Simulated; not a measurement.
**Ge: one atom moved over a plane**

This session takes Ge and sets out to map the energy of atom 1 (Ge) over a plane.

Method: DFT r2SCAN, scalar-relativistic, plane waves, PAW.

**What is known from experiment.**

The values are for bulk germanium in the cubic diamond structure (Fd-3m); all but the Raman line are taken from reference works and serve as general guides rather than fine tests. The room-temperature lattice constant is 0.5658 nm [5] and the density at 298 K is 5.3234 g/cm³ [6]; the two agree to within 0.1%. At room temperature the linear thermal expansion coefficient is 5.8 × 10⁻⁶ /K and the specific heat is 0.31 J/(g K) [7]. The room-temperature elastic constants are C11 = 1.289, C12 = 0.483 and C44 = 0.671, in units of 10¹² dyn/cm² [3]. Coherent inelastic neutron scattering at room temperature puts the zone-centre optical phonon at 9.02 ± 0.02 THz [1]. Micro-Raman scattering with 488 nm excitation gives 301 cm⁻¹ for the same mode in a bulk reference sample [8], which agrees within the neutron uncertainty. At X the neutron frequencies are 2.38 ± 0.02 THz (TA), 7.14 ± 0.02 THz (the degenerate LA/LO mode) and 8.17 ± 0.03 THz (TO) [1]. At L they are 1.87 ± 0.02 THz (TA), 6.63 ± 0.04 THz (LA), 7.27 ± 0.02 THz (the optical mode of L1 symmetry) and 8.55 ± 0.03 THz (TO) [1].

The fundamental gap is indirect, from Γ8 to L6, and magnetotransmission at 1.5 K gives 0.744 ± 0.001 eV [4]. The 1S indirect exciton, measured at 2.1 and 5.1 K, lies at 0.74046 ± 0.00003 eV [4], lower by the exciton binding energy of roughly 4 meV, so it is not itself the band gap. The direct gap at Γ, from magnetoabsorption, is 0.898 ± 0.001 eV at 1.5 K and 0.805 ± 0.001 eV at 293 K [4], a fall of 0.093 eV on warming. Electroreflectance at 10 K gives a valence-band spin-orbit splitting of 0.297 eV [4]. A static calculation without spin-orbit coupling misses the rise of the valence-band top by a third of this splitting, about 0.1 eV, as well as the zero-point lowering of the gaps, and both omissions make its gaps larger. The pressure coefficients are 5 × 10⁻⁶ eV cm²/kgf for the indirect gap and 12 × 10⁻⁶ eV cm²/kgf for the direct gap [9], or about 0.05 and 0.12 eV/GPa. The static dielectric constant at room temperature is 16.0 [7].

Cyclotron and magnetophonon resonance over 30–100 K give electron masses at the L minimum of 0.0807 ± 0.0008 m0 (transverse) and 1.57 ± 0.03 m0 (longitudinal) [2]. At 30 K the electron mass at Γ is 0.0380 ± 0.0005 m0 from piezomagnetoreflectance, and the split-off hole mass is 0.095 ± 0.007 m0 from piezomagnetoabsorption [2]. Cyclotron resonance at 4 K, with the field along [100], [110] and [111] in turn, gives heavy-hole masses of 0.284 ± 0.001, 0.352 ± 0.004 and 0.376 ± 0.001 m0, and light-hole masses of 0.0438 ± 0.0003, 0.0430 ± 0.0003 and 0.0426 ± 0.0002 m0 [2]. These hole masses describe orbits around the field direction, not the band curvature along it.

Sources

[1] a printed reference work, on heat capacities and phonon frequencies of group IV semiconductors
[2] a printed reference work, on effective masses and transport in group IV semiconductors
[3] a printed reference work, on silicon and semiconductor properties for mechanical sensors
[4] a printed reference work, on band gaps and excitons of Group IV semiconductors
[5] a printed reference work, on introduction to compound semiconductors and their properties
[6] a printed reference work, on unit conversions and silicon and germanium properties
[7] a printed reference work, on semiconductor property tables for germanium, silicon, gallium arsenide
[8] "Defect-free high Sn-content GeSn on insulator grown by rapid melting growth" (2016, doi:10.1038/srep38386)
[9] a printed reference work, on pressure dependence of semiconductor energy gaps

The runs below aren't set against these values.

## Step 1: The system as given

It takes space group Fd-3m (No. 227, cubic). Conventional cell: a = 5.658 Å, b = 5.658 Å, c = 5.658 Å, α = 90.00°, β = 90.00°, γ = 90.00°. Ge (site symmetry -43m) is surrounded by 4 Ge at 2.45 Å.

Coordinates:

```
Ge
1.0
     0.00000    2.82877    2.82877
     2.82877    0.00000    2.82877
     2.82877    2.82877    0.00000
Ge
2
Direct
  0.50000 0.50000 0.50000
  0.75000 0.75000 0.75000
```

The structure comes from the Crystallography Open Database.

## Step 2: A first look at the start

input.yaml

```yaml
crystal:
  lattice:
    - [0.0, 2.82877, 2.82877]
    - [2.82877, 0.0, 2.82877]
    - [2.82877, 2.82877, 0.0]
  atoms:
    - { symbol: Ge, position: [0.5, 0.5, 0.5] }
    - { symbol: Ge, position: [0.75, 0.75, 0.75] }
basis:
  ecutwfc: 300.0
kpoints:
  mp_grid: { grid: [6, 6, 6] }
hamiltonian:
  xc: r2scan
scf:
  occupations: { method: gaussian, width: 0.1 }
output:
  forces: true
  stress: true
  eigenvalues: true
```

Launch:

```bash
> dft run input.yaml --threads 1 --pin off --max-ram 2560MiB --backend cpu --events-out ev --progress --plain --runs-dir out
```

The log of the run, shortened:

```text
Warning: basis.ecutwfc = 300 eV is below the records' recommended 500 eV, and the density's cutoff is lower with it unless basis.ecutrho_ratio is high enough to keep the records' density cutoff: compare with a run at a higher cutoff
Warning: RAYON_NUM_THREADS=1 ignored (pool sized by the plan → 1); use --threads N
[...]
Pseudopotentials: kind: paw
Pseudopotential: Ge, paw, valence charge 14, recommended cutoff 500 eV (meta_gga), Ge.paw
Functional definition: r2SCAN
[...]
Crystal: 2 atoms, lattice volume = 45.271 Å³
Basis set: ecut = 300 eV, 531 PW (Γ), exchange–correlation on 96×96×96 points (64 copies of the dense FFT grid, shifted against one another)
Bands: 18, of which v1, the nominal top of the filled ones, is band 14 counted from 1 (13 counted from 0)
Symmetry: 48 space group operations
Space group: Fd-3m (ITA 227), of the structure as read, at distance tolerance 3.6e-5 Å
k-points: 16 of 216
[...]
SCF iter   1: F=—  HF=-8605.478449 eV  |F-HF|=—  |Δ(HF+E_count)|=         —  Δρ=6.38e-3  dr2=5.12e-3  dr2_τ=5.43e-3  ethr=1.77e-3  ⟨swp⟩=5.6  Hψ=1339  notcnv=0
[...]
SCF iter   6: F=-8605.499735 eV  HF=-8605.499735 eV  |F-HF|=3.09e-9  |Δ(HF+E_count)|=   4.69e-8  Δρ=2.92e-6  dr2=4.02e-9  dr2_τ=8.68e-11  ethr=1.62e-10  ⟨swp⟩=2.1  Hψ=978  notcnv=0
[...]
SCF converged after 6 iterations
Free energy (F): -8605.499735 eV
[...]
E sigma→0 (E₀):  -8605.499729 eV
Entropy (-TS):   -0.000011 eV (-0.006 meV/atom)
Fermi energy:    8.608424 eV
[...]
--- Forces (eV/Å), atoms counted from 1 ---
  atom   1  Ge    -0.00000000    -0.00000000     0.00000000
  atom   2  Ge    -0.00000000    -0.00000000     0.00000000
[...]
--- Stress (GPa, compression-positive) ---
        0.468961      -0.000000       0.000000
        0.000000       0.468961       0.000000
       -0.000000      -0.000000       0.468961
  P = ⅓ Tr σ = 0.4690 GPa (4.690 kbar)
--- Band table (eV; the first three rows and the last of 16) ---
  k-point 0: bands = ["-17.2296", "-17.2296", "-17.2296", "-17.1831", "-17.1831", "-16.9660", "-16.9660", "-16.9660", "-16.9484", "-16.9484", "-4.9104", "8.3858", "8.3858", "8.3858", "8.8283", "11.1097", "11.1097", "11.1097"]
[...]
```

Run time: 2.5 s. Hardware: 1 thread of Intel Xeon at 2.50GHz (Skylake/Cascade Lake), shared host; peak memory 0.34 GiB.

No relaxation comes first: the listed cell is the starting point.

## Step 3: The reference: the undisturbed cell on the scan's mesh

input.yaml: that of step 2 with these lines changed.

```diff
@@ -15,3 +15,3 @@
 scf:
-  occupations: { method: gaussian, width: 0.1 }
+  occupations: { method: gaussian, width: 0.05 }
 output:
```

Launch:

```bash
> dft run input.yaml --threads 1 --pin off --max-ram 2560MiB --backend cpu --events-out ev --progress --plain --runs-dir out
```

The log of the run, shortened:

```text
Warning: basis.ecutwfc = 300 eV is below the records' recommended 500 eV, and the density's cutoff is lower with it unless basis.ecutrho_ratio is high enough to keep the records' density cutoff: compare with a run at a higher cutoff
Warning: RAYON_NUM_THREADS=1 ignored (pool sized by the plan → 1); use --threads N
[...]
Pseudopotentials: kind: paw
Pseudopotential: Ge, paw, valence charge 14, recommended cutoff 500 eV (meta_gga), Ge.paw
Functional definition: r2SCAN
[...]
Crystal: 2 atoms, lattice volume = 45.271 Å³
Basis set: ecut = 300 eV, 531 PW (Γ), exchange–correlation on 96×96×96 points (64 copies of the dense FFT grid, shifted against one another)
Bands: 18, of which v1, the nominal top of the filled ones, is band 14 counted from 1 (13 counted from 0)
Symmetry: 48 space group operations
Space group: Fd-3m (ITA 227), of the structure as read, at distance tolerance 3.6e-5 Å
k-points: 16 of 216
[...]
SCF iter   1: F=—  HF=-8605.478447 eV  |F-HF|=—  |Δ(HF+E_count)|=         —  Δρ=6.39e-3  dr2=5.12e-3  dr2_τ=5.43e-3  ethr=1.77e-3  ⟨swp⟩=5.8  Hψ=1369  notcnv=0
[...]
SCF iter   6: F=-8605.499734 eV  HF=-8605.499734 eV  |F-HF|=3.10e-9  |Δ(HF+E_count)|=   4.71e-8  Δρ=2.90e-6  dr2=3.96e-9  dr2_τ=8.60e-11  ethr=1.61e-10  ⟨swp⟩=2.1  Hψ=969  notcnv=0
[...]
SCF converged after 6 iterations
Free energy (F): -8605.499734 eV
[...]
E sigma→0 (E₀):  -8605.499734 eV
Fermi energy:    8.609753 eV
[...]
--- Forces (eV/Å), atoms counted from 1 ---
  atom   1  Ge     0.00000000    -0.00000000    -0.00000000
  atom   2  Ge    -0.00000000    -0.00000000    -0.00000000
[...]
--- Stress (GPa, compression-positive) ---
        0.468489      -0.000000       0.000000
        0.000000       0.468489      -0.000000
        0.000000      -0.000000       0.468489
  P = ⅓ Tr σ = 0.4685 GPa (4.685 kbar)
--- Band table (eV; the first three rows and the last of 16) ---
  k-point 0: bands = ["-17.2296", "-17.2296", "-17.2296", "-17.1831", "-17.1831", "-16.9660", "-16.9660", "-16.9660", "-16.9484", "-16.9484", "-4.9104", "8.3858", "8.3858", "8.3858", "8.8284", "11.1097", "11.1097", "11.1097"]
[...]
```

Run time: 2.6 s. Hardware: 1 thread of Intel Xeon at 2.50GHz (Skylake/Cascade Lake), shared host; peak memory 0.35 GiB.

Reference values: F = -8605.4997 eV; pressure 0.47 GPa; largest force 0.000 eV/Å; gap on the mesh 0.44 eV.

## Step 4: Next: one atom moved over a plane

Atom 1 (Ge) is moved by p along (1.000, 0.000, 0.000) and q along (0.000, 0.000, 1.000) (Å), all else fixed; its images in the other cells move with it. Points alike by symmetry are run once.

## Step 5: Point p = -0.200, q = -0.200

input.yaml: that of step 3 with these lines changed.

```diff
@@ -6,3 +6,3 @@
   atoms:
-    - { symbol: Ge, position: [0.5, 0.5, 0.5] }
+    - { symbol: Ge, position: [0.5, 0.4292978927, 0.5] }
     - { symbol: Ge, position: [0.75, 0.75, 0.75] }
```

Launch:

```bash
> dft run input.yaml --threads 1 --pin off --max-ram 2560MiB --backend cpu --events-out ev --progress --plain --runs-dir out
```

The log of the run, shortened:

```text
Warning: basis.ecutwfc = 300 eV is below the records' recommended 500 eV, and the density's cutoff is lower with it unless basis.ecutrho_ratio is high enough to keep the records' density cutoff: compare with a run at a higher cutoff
Warning: RAYON_NUM_THREADS=1 ignored (pool sized by the plan → 1); use --threads N
[...]
Pseudopotentials: kind: paw
Pseudopotential: Ge, paw, valence charge 14, recommended cutoff 500 eV (meta_gga), Ge.paw
Functional definition: r2SCAN
[...]
Crystal: 2 atoms, lattice volume = 45.271 Å³
Basis set: ecut = 300 eV, 531 PW (Γ), exchange–correlation on 96×96×96 points (64 copies of the dense FFT grid, shifted against one another)
Bands: 18, of which v1, the nominal top of the filled ones, is band 14 counted from 1 (13 counted from 0)
Symmetry: 4 space group operations
Space group: C2/m (ITA 12), of the structure as read, at distance tolerance 3.6e-5 Å
k-points: 68 of 216
[...]
SCF iter   1: F=—  HF=-8605.017082 eV  |F-HF|=—  |Δ(HF+E_count)|=         —  Δρ=6.04e-3  dr2=5.33e-3  dr2_τ=5.82e-3  ethr=1.77e-3  ⟨swp⟩=5.9  Hψ=5567  notcnv=0
[...]
SCF iter   7: F=-8605.036886 eV  HF=-8605.036886 eV  |F-HF|=5.46e-9  |Δ(HF+E_count)|=   3.43e-7  Δρ=4.87e-6  dr2=1.01e-8  dr2_τ=1.14e-10  ethr=3.57e-10  ⟨swp⟩=2.7  Hψ=4212  notcnv=0
[...]
SCF converged after 7 iterations
Free energy (F): -8605.036886 eV
[...]
E sigma→0 (E₀):  -8605.036605 eV
Entropy (-TS):   -0.000562 eV (-0.281 meV/atom)
Fermi energy:    8.713807 eV
[...]
--- Forces (eV/Å), atoms counted from 1 ---
  atom   1  Ge     2.27490114    -1.25860940     2.27490114
  atom   2  Ge    -2.27490114     1.25860940    -2.27490114
[...]
--- Stress (GPa, compression-positive) ---
        2.680611      -6.951689       2.385013
       -6.951689       4.828907      -6.951689
        2.385013      -6.951689       2.680611
  P = ⅓ Tr σ = 3.3967 GPa (33.967 kbar)
--- Band table (eV; the first three rows and the last of 68) ---
  k-point 0: bands = ["-17.4458", "-17.3062", "-17.2979", "-17.2867", "-17.2818", "-17.0908", "-17.0865", "-17.0508", "-17.0306", "-17.0120", "-5.0084", "7.0878", "8.4864", "8.7877", "9.8083", "10.0573", "10.8692", "12.1793"]
[...]
```

It took 7.7 s on 1 thread of Intel Xeon at 2.50GHz (Skylake/Cascade Lake), shared host; peak memory 0.39 GiB.

(Continued in part 2 of 2.)
